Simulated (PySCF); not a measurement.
# CO: electronic structure in real space

Aim: take CO and localise its valence orbitals, pull one bond apart with RHF, UHF and CASSCF and compute its lowest excited states.

The runs use PySCF 2.14.0; levels as typed in each script, gas phase, geometry from GFN2-xTB.

**What is known from experiment.**

The most precise values are for electronically excited states of the gas, and each belongs to one isotopologue and one vibrational level. Term energies are counted from the lowest rovibrational level of $X\,^1\Sigma^+$.

For $^{13}\mathrm{C}^{17}\mathrm{O}$, Fourier-transform emission and vacuum-ultraviolet absorption spectra place the $v=0$ levels of $A\,^1\Pi$, $B\,^1\Sigma^+$ and $C\,^1\Sigma^+$ at $64757.7221 \pm 0.0010$, $86917.1236 \pm 0.0014$ and $91918.9416 \pm 0.0017\ \mathrm{cm^{-1}}$, the errors being one standard deviation of the fit only [3]. The absolute accuracy of the $B$ and $C$ energies is no better than $0.04\ \mathrm{cm^{-1}}$. The energy of $A\,^1\Pi$ between potential minima lies roughly $300\ \mathrm{cm^{-1}}$ above its $v=0$ term value, because the zero-point energy falls on excitation.

For $^{12}\mathrm{C}^{16}\mathrm{O}$, absorption and laser data give $A\,^1\Pi$ levels at $67675.9408 \pm 0.0006$ ($v=2$), $69088.368 \pm 0.018$ ($v=3$) and $70465.956 \pm 0.007\ \mathrm{cm^{-1}}$ ($v=4$) [6]. The successive spacings, $1412.43$ and $1377.59\ \mathrm{cm^{-1}}$, test an anharmonic potential curve rather than a harmonic frequency.

All these $A\,^1\Pi$ energies are deperturbed: the mixing with neighbouring states has been removed in a fit. They therefore compare with a calculation of the uncoupled state, not directly with observed lines. The mixing matters, since $I\,^1\Sigma^-$ ($v=3$) lies at $67696.79 \pm 0.03\ \mathrm{cm^{-1}}$ [6], only $21\ \mathrm{cm^{-1}}$ above $A\,^1\Pi$ ($v=2$).

The rotational constants of $^{13}\mathrm{C}^{17}\mathrm{O}$ include $1.493035 \pm 0.000018$ and $1.472586 \pm 0.000016\ \mathrm{cm^{-1}}$ for deperturbed $A\,^1\Pi$ with $v=0$ and $1$, and $1.8132349 \pm 0.0000093$ and $1.8095821 \pm 0.0000082\ \mathrm{cm^{-1}}$ for the $v=0$ levels of $B\,^1\Sigma^+$ and $C\,^1\Sigma^+$ [3]. They are to be compared with calculated $B_v$, using the masses of this isotopologue, and not with $B_e$.

For $d\,^3\Delta$ ($v=4$) in $^{12}\mathrm{C}^{16}\mathrm{O}$, absorption by gas at 900 K gives a spin-orbit constant of $-16.52 \pm 0.01\ \mathrm{cm^{-1}}$ and a spin-spin constant of $1.15 \pm 0.03\ \mathrm{cm^{-1}}$, from a fit that held the $A\,^1\Pi$ term energies and rotational constants at earlier values [1]. Both are effective parameters of that fit.

Higher up, laser photodissociation of $^{13}\mathrm{C}^{16}\mathrm{O}$ in a supersonic beam gives a band head at $107201.3 \pm 1.5\ \mathrm{cm^{-1}}$ for the $(5p\sigma)\,^1\Sigma^+$ state and an $R(0)$ line at $107291.4 \pm 1.5\ \mathrm{cm^{-1}}$ for $(5p\pi)\,^1\Pi$, both with $v'=0$ [5]. Neither is a vertical excitation energy.

The thermochemical values come from reference works and serve as general checks. At 298 K they are a formation enthalpy of $-110.54\ \mathrm{kJ/mol}$ [2], a combustion enthalpy of $-283.0\ \mathrm{kJ}$ per mole of CO [8] and a dissociation enthalpy of $256.9\ \mathrm{kcal/mol}$ [4], which is not a well depth. The standard entropy is $197.6\ \mathrm{J/(mol\,K)}$ [7].

The stretching band at $2090\ \mathrm{cm^{-1}}$ belongs to $\mathrm{C}^{18}\mathrm{O}$ formed in an electron-irradiated $^{13}\mathrm{C}^{18}\mathrm{O}{:}\mathrm{CS_2}$ ice at 7 K [9]. It is an anharmonic fundamental of a molecule in a solid, and so only an approximate guide to the free one.

Sources

[1] "VUV-synchrotron absorption studies of N$_2$ and CO at 900 K" (2015, arXiv:1501.03195)
[2] a printed reference work, on heat capacity and heats of formation for combustion
[3] "Fourier-transform spectroscopy of $^{13}$C$^{17}$O and deperturbation analysis of the A$^1\Pi$ ($\nu$ = 0 - 3) levels" (2022, arXiv:2204.11466)
[4] a printed reference work, on bond dissociation energies of gaseous molecules
[5] "Strong and selective isotope effect in the vacuum ultraviolet photodissociation branching ratios of carbon monoxide" (2019, doi:10.1038/s41467-019-11086-z)
[6] "Spectroscopy and perturbation analysis of the CO A$^1\Pi-$X$^1\Sigma^+$ (2,0), (3,0) and (4,0) bands" (2015, arXiv:1510.02509)
[7] a printed reference work, on thermochemical and physical properties of inorganic compounds
[8] a printed reference work, on standard thermochemical data of inorganic and organic substances
[9] "Ice origins of OCS and chemistry of CS2-bearing ice mantles" (2024, arXiv:2410.07736)

This is context; the session makes no direct comparison.

### Step 1. The starting structure

SMILES `[C-]#[O+]`, 2 atoms, charge 0, spin multiplicity 1.

Bond lengths: C1–O2 1.127 Å.

As a file:

```xyz
2
CO
C     0.6442    0.0000    0.0000
O    -0.4831    0.0000    0.0000
```

### Step 2. Localised orbitals (PBE/def2-svp)

File input.py:

```python
import numpy as np
from pyscf import gto, scf, dft, lo
from pyscf.data.elements import chemcore

def solve(mol, dm0=None, hcore=None):
    mf = (dft.UKS if mol.spin else dft.RKS)(mol, xc='pbe')
    mf.grids.level = 3
    mf = mf.density_fit(auxbasis='def2-universal-jkfit')
    mf.conv_tol, mf.max_cycle = 1e-8, 80
    if hcore is not None:
        mf.get_hcore = lambda *args: hcore
    mf.kernel(dm0)
    if not mf.converged:
        mf = mf.newton().run(mf.mo_coeff, mf.mo_occ, max_cycle=30)
    assert mf.converged, 'SCF not converged'
    return mf

mol = gto.M(atom='''
C      0.64418     0.00000     0.00000
O     -0.48314     0.00000     0.00000
''', basis='def2-svp', charge=0, spin=0, verbose=4)
mf = solve(mol)
occ_all = mf.mo_coeff[:, mf.mo_occ > 0]
occ = occ_all[:, chemcore(mol):]
loc = lo.ibo.ibo(mol, occ, iaos=lo.iao.iao(mol, occ_all))
fock, s = mf.get_fock(), mf.get_ovlp()
ortho = lo.orth_ao(mol, 'meta_lowdin')
ortho = lo.vec_lowdin(lo.iao.iao(mol, occ_all), s)
labels = lo.iao.reference_mol(mol).ao_labels(fmt=None)
vir = lo.vvo.livvo(mol, occ_all, mf.mo_coeff[:, mf.mo_occ == 0])
both = np.hstack([loc, vir])
p = (ortho.T @ s @ both) ** 2
pop = np.array([p[[l[0] == a for l in labels]].sum(0) for a in range(mol.natm)])
spd = np.array([[p[[l[0] == a and l[2][-1] == k for l in labels]].sum(0) for k in 'spd'] for a in range(mol.natm)])
eps = np.einsum('pi,pq,qi->i', both, fock, both)
for i in np.argsort(eps):
    top = np.argsort(-pop[:, i])[:3]
    print('%3d %s %9.4f Eh ' % (i + 1, 'occ' if i < loc.shape[1] else 'vir', eps[i]), '  '.join('%s%d %.3f' % (mol.atom_symbol(a), a + 1, pop[a, i]) for a in top))
np.savez('result.npz', c=both, nocc=loc.shape[1], pop=pop, spd=spd, eps=eps, e=mf.e_tot)
```

Launch:

```sh
$ OMP_NUM_THREADS=1 python input.py
```

What it wrote:

```text
[ENV] PYSCF_TMPDIR <dir>
[ENV] PYSCF_MAX_MEMORY 1375
[INPUT] verbose = 4
[INPUT] num. atoms = 2
[INPUT] num. electrons = 14
[INPUT] charge = 0
[INPUT] spin (= nelec alpha-beta = 2S) = 0
[INPUT] symmetry False subgroup None
[INPUT] Mole.unit = angstrom
[INPUT] Symbol           X                Y                Z      unit          X                Y                Z       unit  Magmom
[INPUT]  1 C      0.644180000000   0.000000000000   0.000000000000 AA    1.217323774922   0.000000000000   0.000000000000 Bohr   0.0
[INPUT]  2 O     -0.483140000000   0.000000000000   0.000000000000 AA   -0.913002279822   0.000000000000   0.000000000000 Bohr   0.0

nuclear repulsion = 22.5317621652769
number of shells = 12
number of NR pGTOs = 48
number of NR cGTOs = 28
basis = def2-svp
ecp = {}

******** <class 'pyscf.df.df_jk.DFRKS'> ********
method = DFRKS
initial guess = minao
damping factor = 0
level_shift factor = 0
DIIS = <class 'pyscf.scf.diis.CDIIS'>
diis_start_cycle = 1
diis_space = 8
diis_damp = 0
SCF conv_tol = 1e-08
SCF conv_tol_grad = None
SCF max_cycles = 80
direct_scf = False
XC library pyscf.dft.libxc version 7.0.0
    S. Lehtola, C. Steigemann, M. J.T. Oliveira, and M. A.L. Marques.,  SoftwareX 7, 1–5 (2018)
XC functionals = pbe
    J. P. Perdew, K. Burke, and M. Ernzerhof.,  Phys. Rev. Lett. 77, 3865 (1996)
    J. P. Perdew, K. Burke, and M. Ernzerhof.,  Phys. Rev. Lett. 78, 1396 (1997)
    J. P. Perdew, K. Burke, and M. Ernzerhof.,  Phys. Rev. Lett. 77, 3865 (1996)
    J. P. Perdew, K. Burke, and M. Ernzerhof.,  Phys. Rev. Lett. 78, 1396 (1997)
radial grids:
    Treutler-Ahlrichs [JCP 102, 346 (1995); DOI:10.1063/1.469408] (M4) radial grids

becke partition: Becke, JCP 88, 2547 (1988); DOI:10.1063/1.454033
pruning grids: <function nwchem_prune at 0x7135daf45ee0>
grids dens level: 3
symmetrized grids: False
atomic radii adjust function: <function treutler_atomic_radii_adjust at 0x7135daf463e0>
small_rho_cutoff = 0
Set gradient conv threshold to 0.0001
Initial guess from minao.
tot grids = 28200
init E= -113.25242316558
  HOMO = -0.336684687994975  LUMO = -0.077582617144192  gap/eV = 7.05053
cycle= 1 E= -113.037866203787  delta_E= 0.215  |g|= 0.577  |ddm|= 1.73
  HOMO = -0.306332093178623  LUMO = -0.0222821455010434  gap/eV = 7.72939
cycle= 2 E= -112.407160545681  delta_E= 0.631  |g|= 1.86  |ddm|= 1.21
  HOMO = -0.301956821319713  LUMO = -0.050505930830925  gap/eV = 6.84233
cycle= 3 E= -113.097146976246  delta_E= -0.69  |g|= 0.0783  |ddm|= 1.01
  HOMO = -0.327719175248308  LUMO = -0.0686366141858428  gap/eV = 7.05000
cycle= 4 E= -113.098872257531  delta_E= -0.00173  |g|= 0.0213  |ddm|= 0.134
  HOMO = -0.321975344004505  LUMO = -0.0635336705006357  gap/eV = 7.03256
cycle= 5 E= -113.098991902551  delta_E= -0.00012  |g|= 0.00392  |ddm|= 0.0253
  HOMO = -0.32166973690596  LUMO = -0.0635688250426147  gap/eV = 7.02328
cycle= 6 E= -113.098995158411  delta_E= -3.26e-06  |g|= 0.000652  |ddm|= 0.00294
  HOMO = -0.321657491059059  LUMO = -0.0635768169540614  gap/eV = 7.02273
cycle= 7 E= -113.098995245665  delta_E= -8.73e-08  |g|= 2.36e-05  |ddm|= 0.00038
  HOMO = -0.321654804386823  LUMO = -0.0635709246868928  gap/eV = 7.02282
cycle= 8 E= -113.098995245817  delta_E= -1.51e-10  |g|= 2.98e-06  |ddm|= 2.83e-05
  HOMO = -0.321654406683995  LUMO = -0.0635710224891948  gap/eV = 7.02281
Extra cycle  E= -113.098995245803  delta_E= 1.37e-11  |g|= 8.91e-06  |ddm|= 6.5e-06
converged SCF energy = -113.098995245803
 Iterative localization: IB/P4/2x2, 4 iter; Final gradient 8.72e-10
 Iterative localization: IB/P4/2x2, 1 iter; Final gradient 5.25e-17
  1 occ   -0.9988 Eh  O2 0.644  C1 0.356
  2 occ   -0.5404 Eh  O2 1.000  C1 0.000
  4 occ   -0.4315 Eh  O2 0.713  C1 0.287
  3 occ   -0.4315 Eh  O2 0.713  C1 0.287
  5 occ   -0.3507 Eh  C1 1.000  O2 0.000
  6 vir   -0.0554 Eh  C1 0.713  O2 0.287
  7 vir   -0.0554 Eh  C1 0.713  O2 0.287
  8 vir    0.5475 Eh  C1 0.645  O2 0.355
```

Run time: 0.79 s. Hardware: 1 thread of AMD EPYC 9R45 (Zen 5), shared host; peak memory 0.17 GiB.

### Step 3. Analysis of result.npz

Intrinsic bond orbitals (IBO), occupied:

- σ bond O2–C1 (O2 64 %, C1 36 %; −27.2 eV)
- lone pair on O2 (sp1.2-type) (O2 100 %; −14.7 eV)
- π bond O2–C1 (O2 71 %, C1 29 %; −11.7 eV)
- π bond O2–C1 (O2 71 %, C1 29 %; −11.7 eV)
- lone pair on C1 (sp0.4-type) (C1 100 %; −9.5 eV)

(Continued in part 2 of 3.)
